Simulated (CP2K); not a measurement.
# C2H2Cl2 (trans-1,2-dichloroethylene): HF/3-21G

What is the vertical electron affinity of C2H2Cl2 (trans-1,2-dichloroethylene) at HF/3-21G? 

The results are computed with CP2K 2026.2.

3 further runs of the same task are left out: 2 that didn't finish, 1 set aside as unsound or not needed.

**Experimental background.**

Q: How strongly does each isomer bind a positron?
A: Resonant annihilation in low-pressure gas gives binding energies of 66 ± 10 meV for the cis isomer and 14 ± 3 meV for the trans isomer [1]. The cis error bar is large because of additional uncertainties in the measurement [1].

Q: What is the dipole moment?
A: Reference works give 1.90 D [2] and 1.89 D [3] for the cis isomer. In the trans isomer the dipole vanishes by symmetry.

Q: What is the polarisability?
A: A reference work gives a mean electronic polarisability of 7.78 × 10⁻²⁴ cm³ [5]. This is an older value and not a fine test of a calculation.

Q: Where does ionisation begin?
A: Photoelectron spectra taken at 22.3 eV show signal from about 9.5 eV for both isomers, due to ionisation into the X state of the cation [4]. This onset lies below the vertical ionisation energy, which is what a calculation at the fixed neutral geometry gives.

Q: Where does the molecule absorb in the ultraviolet?
A: The broad absorption peaks near 190 nm (6.5 eV) for cis and near 200 nm (6.2 eV) for trans, as quoted from earlier work [4]. Its assignment to a π → π* transition draws on calculated excitation energies [4]. A band maximum is only an approximate measure of the vertical excitation energy.

Sources

[1] "Effect of chlorination on positron binding to hydrocarbons: experiment and theory" (2021, arXiv:2104.05338)
[2] a printed reference work, on selected electric dipole moments of small molecules
[3] a printed reference work, on dipole moments and molecular geometry
[4] "Ultrafast photochemical processes in 1,2-dichloroethene measured with a universal XUV probe" (2024, doi:10.1039/d4cp02952f)
[5] a printed reference work, on dielectric and polar properties of organic molecules

This is context; the session makes no direct comparison.

### Step 1. The molecule

The species is C2H2Cl2 (6 atoms), meant as a singlet with charge 0. SMILES: `Cl/C=C/Cl`. The coordinates come from a PBE0-D4/def2-TZVP relaxation.

Bond lengths: Cl1–C2 1.714 Å, C2–C3 1.322 Å, C3–Cl4 1.714 Å, C2–H5 1.082 Å, C3–H6 1.082 Å. Angles: Cl1–C2–C3 121.7°, C2–C3–Cl4 121.7°, Cl1–C2–H5 114.9°, C3–C2–H5 123.4°, C2–C3–H6 123.4°, Cl4–C3–H6 114.9°.

### Step 2. The energy at HF/3-21G

Contents of run.inp:

```
&GLOBAL
 PROJECT_NAME run
 RUN_TYPE ENERGY
 PRINT_LEVEL MEDIUM
&END GLOBAL

&FORCE_EVAL
 METHOD Quickstep
 &DFT
  BASIS_SET_FILE_NAME ./3_21g.basis
  POTENTIAL_FILE_NAME POTENTIAL
  CHARGE 0
  MULTIPLICITY 1
  &QS
   METHOD GAPW
   EPS_DEFAULT 1.0E-10
  &END QS
  ! plane-wave cutoff in Ry
  &MGRID
   CUTOFF 280
   REL_CUTOFF 50
   NGRIDS 4
  &END MGRID
  ! cluster boundary conditions
  &POISSON
   PERIODIC NONE
   POISSON_SOLVER WAVELET
  &END POISSON
  &SCF
   SCF_GUESS ATOMIC
   EPS_SCF 1.0E-07
   MAX_SCF 100
   ADDED_MOS 10
   &DIAGONALIZATION
    ALGORITHM STANDARD
   &END DIAGONALIZATION
   &MIXING
    METHOD DIRECT_P_MIXING
    ALPHA 0.4
   &END MIXING
  &END SCF
  &XC
   &XC_FUNCTIONAL NONE
   &END XC_FUNCTIONAL
   ! exact exchange
   &HF
    FRACTION 1
    &SCREENING
     EPS_SCHWARZ 1.0E-10
     SCREEN_ON_INITIAL_P F
    &END SCREENING
    &INTERACTION_POTENTIAL
     POTENTIAL_TYPE COULOMB
    &END INTERACTION_POTENTIAL
    &MEMORY
     MAX_MEMORY 1050
    &END MEMORY
   &END HF
  &END XC
  ! extra output
  &PRINT
   &MOMENTS
    PERIODIC F
    REFERENCE COM
    MAX_MOMENT 1
   &END MOMENTS
   &MO ON
    ENERGIES T
    OCCUPATION_NUMBERS T
    NDIGITS 6
    &EACH
     QS_SCF 0
    &END EACH
    ADD_LAST NUMERIC
   &END MO
   &LOWDIN ON
   &END LOWDIN
   &HIRSHFELD OFF
   &END HIRSHFELD
   &MO_MOLDEN ON
    NDIGITS 8
   &END MO_MOLDEN
  &END PRINT
 &END DFT
 ! structure
 &SUBSYS
  &CELL
   ABC [angstrom] 13.5 13.5 13.5
   PERIODIC NONE
  &END CELL
  &COORD
   Cl     8.476265     6.482265     7.980095
   C      7.363545     6.514855     6.676975
   C      6.136475     6.985145     6.822975
   Cl     5.023735     7.017745     5.519905
   H      7.744105     6.125035     5.742555
   H      5.755965     7.374965     7.757415
  &END COORD
  &KIND Cl
   BASIS_SET 3-21G
   POTENTIAL ALL
   LEBEDEV_GRID 194
   RADIAL_GRID 100
  &END KIND
  &KIND C
   BASIS_SET 3-21G
   POTENTIAL ALL
   LEBEDEV_GRID 194
   RADIAL_GRID 100
  &END KIND
  &KIND H
   BASIS_SET 3-21G
   POTENTIAL ALL
   LEBEDEV_GRID 194
   RADIAL_GRID 100
  &END KIND
 &END SUBSYS
&END FORCE_EVAL
```

Run with:

```sh
$ OMP_NUM_THREADS=1 cp2k.psmp -i run.inp > run.out 2>&1
```

Standard output:

```text
CP2K| version string:                                       CP2K version 2026.2
[...]
 GLOBAL| Method name                                                        CP2K
[...]
 GLOBAL| Run type                                                         ENERGY
[...]
 DFT| Spin restricted Kohn-Sham (RKS) calculation                            RKS
 DFT| Multiplicity                                                             1
[...]
 DFT| Charge                                                                   0
[...]
 QS| Method:                                                                GAPW
[...]
 QS| Density cutoff [a.u.]:                                                140.0
[...]
 QS| Relative density cutoff [a.u.]:                                        25.0
[...]
                             - Atoms:                                          6
[...]
                             - Spherical basis functions:                     48
[...]
 Number of electrons:                                                         48
[...]
     1 P_Mix/Diag. 0.40E+00    2.2     0.46922686      -992.1665214583 -9.92E+02
[...]
    15 DIIS/Diag.  0.52E-07    1.3     0.00000007      -991.0140564261  2.27E-13
  *** SCF run converged in    15 steps ***
[...]
  Overlap energy of the core charge distribution:               0.00000817994252
  Self energy of the core charge distribution:               -458.73129394925974
  Core Hamiltonian energy:                                   -540.22807169427813
  Hartree energy:                                             133.48690528568474
  Exchange-correlation energy:                                  0.00000000000000
  Hartree-Fock Exchange energy:                               -66.07437660611862
[...]
                     Mulliken Population Analysis
 #  Atom  Element  Kind  Atomic population                           Net charge
       1     Cl       1         16.855294                              0.144706
       2     C        2          6.456732                             -0.456732
       3     C        2          6.456747                             -0.456747
       4     Cl       1         16.855266                              0.144734
       5     H        3          0.687981                              0.312019
       6     H        3          0.687980                              0.312020
 # Total charge                             48.000000                  0.000000
[...]
  Dipole moment [Debye]
    X= -0.4589215E-04 Y=  0.6926233E-05 Z= -0.9810723E-04  Total=      0.0001085
 ENERGY| Total FORCE_EVAL ( QS ) energy [hartree]           -991.014056426128036
[...]
```

Wall time 22 s (1 thread of Arm Neoverse V1, shared host); peak memory 0.85 GiB.

### Step 3. The doublet anion, same level

Contents of mol.inp:

```
&FORCE_EVAL
  METHOD QS
  &DFT
    BASIS_SET_FILE_NAME ./3_21g.basis
    POTENTIAL_FILE_NAME POTENTIAL
    CHARGE -1
    MULTIPLICITY 2
    UNRESTRICTED_KOHN_SHAM T
    &QS
      METHOD GAPW
      EPS_DEFAULT 1.0E-10
    &END QS
    &MGRID
      CUTOFF 280
      REL_CUTOFF 50
      NGRIDS 4
    &END MGRID
    &POISSON
      PERIODIC NONE
      POISSON_SOLVER WAVELET
    &END POISSON
    ! self-consistent field
    &SCF
      SCF_GUESS ATOMIC
      EPS_SCF 1.0E-07
      MAX_SCF 100
      ADDED_MOS 3
      &DIAGONALIZATION
        ALGORITHM STANDARD
      &END DIAGONALIZATION
      &MIXING
        METHOD DIRECT_P_MIXING
        ALPHA 0.4
      &END MIXING
    &END SCF
    ! functional
    &XC
      &XC_FUNCTIONAL NONE
      &END XC_FUNCTIONAL
      ! exact exchange
      &HF
        FRACTION 1
        &SCREENING
          EPS_SCHWARZ 1.0E-10
        &END SCREENING
        &MEMORY
          MAX_MEMORY 1050
        &END MEMORY
      &END HF
    &END XC
    ! extra output
    &PRINT
      &MOMENTS
        PERIODIC F
        REFERENCE COM
        MAX_MOMENT 1
      &END MOMENTS
      &MO ON
        ENERGIES T
        OCCUPATION_NUMBERS T
        NDIGITS 6
        &EACH
          QS_SCF 0
        &END EACH
        ADD_LAST NUMERIC
      &END MO
      &LOWDIN ON
      &END LOWDIN
      &HIRSHFELD OFF
      &END HIRSHFELD
      &MO_MOLDEN ON
        NDIGITS 8
      &END MO_MOLDEN
    &END PRINT
  &END DFT
  &SUBSYS
    ! box in angstrom
    &CELL
      ABC 13.5 13.5 13.5
      PERIODIC NONE
    &END CELL
    &COORD
      UNIT bohr
      Cl     3.2621397    -0.5059553     2.3245710
      C      1.1594037    -0.4443691    -0.1379689
      C     -1.1594226     0.4443502     0.1379311
      Cl    -3.2621964     0.5059553    -2.3245143
      H      1.8785578    -1.1810221    -1.9037668
      H     -1.8784823     1.1810032     1.9037668
    &END COORD
    &TOPOLOGY
      &CENTER_COORDINATES
      &END CENTER_COORDINATES
    &END TOPOLOGY
    &KIND Cl
      BASIS_SET 3-21G
      POTENTIAL ALL
      LEBEDEV_GRID 194
      RADIAL_GRID 100
    &END KIND
    &KIND C
      BASIS_SET 3-21G
      POTENTIAL ALL
      LEBEDEV_GRID 194
      RADIAL_GRID 100
    &END KIND
    &KIND H
      BASIS_SET 3-21G
      POTENTIAL ALL
      LEBEDEV_GRID 194
      RADIAL_GRID 100
    &END KIND
  &END SUBSYS
&END FORCE_EVAL

&GLOBAL
  PROJECT_NAME mol
  RUN_TYPE ENERGY
  PRINT_LEVEL MEDIUM
&END GLOBAL
```

Run with:

```sh
$ OMP_NUM_THREADS=1 cp2k.psmp -i mol.inp -o mol.out
```

Standard output:

```text
CP2K| version string:                                       CP2K version 2026.2
[...]
 GLOBAL| Method name                                                        CP2K
[...]
 GLOBAL| Run type                                                         ENERGY
[...]
 DFT| Spin unrestricted (spin-polarized) Kohn-Sham calculation               UKS
 DFT| Multiplicity                                                             2
[...]
 DFT| Charge                                                                  -1
[...]
 QS| Method:                                                                GAPW
[...]
 QS| Density cutoff [a.u.]:                                                140.0
[...]
 QS| Relative density cutoff [a.u.]:                                        25.0
[...]
                             - Atoms:                                          6
[...]
                             - Spherical basis functions:                     48
[...]
 Number of electrons:                                                         25
[...]
     1 P_Mix/Diag. 0.40E+00    2.4     0.54006735     -1004.8594791705 -1.00E+03
[...]
    17 DIIS/Diag.  0.87E-07    1.7     0.00000006      -990.9275182409 -7.96E-13
  *** SCF run converged in    17 steps ***
[...]
  Overlap energy of the core charge distribution:               0.00000817994005
  Self energy of the core charge distribution:               -458.73129394925974
  Core Hamiltonian energy:                                   -539.62374478778793
  Hartree energy:                                             133.31280362146330
  Exchange-correlation energy:                                  0.00000000000000
  Hartree-Fock Exchange energy:                               -66.44351204290592
[...]
  Ideal and single determinant S**2 :                    0.750000       0.762711
[...]
                     Mulliken Population Analysis
 #  Atom  Element  Kind  Atomic population (alpha,beta) Net charge  Spin moment
       1     Cl       1         8.527282     8.571982    -0.099264    -0.044699
       2     C        2         3.597312     2.977298    -0.574609     0.620014
       3     C        2         3.597323     2.977305    -0.574628     0.620018
       4     Cl       1         8.527269     8.571966    -0.099234    -0.044697
       5     H        3         0.375408     0.450725     0.173867    -0.075318
       6     H        3         0.375407     0.450725     0.173868    -0.075318
 # Total charge and spin       25.000000    24.000000    -1.000000     1.000000
[...]
  Dipole moment [Debye]
    X= -0.8562418E-04 Y=  0.1283251E-04 Z= -0.6606342E-04  Total=      0.0001089
 ENERGY| Total FORCE_EVAL ( QS ) energy [hartree]           -990.927518240921131
[...]
```

Wall time 32 s (1 thread of Arm Neoverse V1, shared host); peak memory 0.91 GiB.

### Step 4. Outcome

At HF/3-21G:

| quantity | value |
| --- | --- |
| singlet C2H2Cl2: total energy | -991.01406 Eh |
| singlet C2H2Cl2: dipole moment | 0.00 D |
| singlet C2H2Cl2: HOMO energy | -10.21 eV |
| singlet C2H2Cl2: LUMO energy | 3.61 eV |
| singlet C2H2Cl2: HOMO–LUMO gap | 13.83 eV |
| doublet anion: total energy | -990.92752 Eh |
| doublet anion: HOMO energy (highest over α and β) | 1.06 eV |
| doublet anion: LUMO energy (lowest over α and β) | 11.35 eV |
| doublet anion: ⟨S²⟩ | 0.763 |
| vertical electron affinity (to the doublet anion) | -2.355 eV |

In words: The anion lies 2.35 eV (227 kJ/mol) above the neutral: the electron isn't bound at this level, and such a value depends on the basis. Without diffuse functions anions come out too high. Hartree–Fock misses the correlation that binds many anions. The HOMO (doublet anion) lies at positive energy, 1.06 eV: the electron is unbound at this level or held by a compact basis; values depend on the basis.
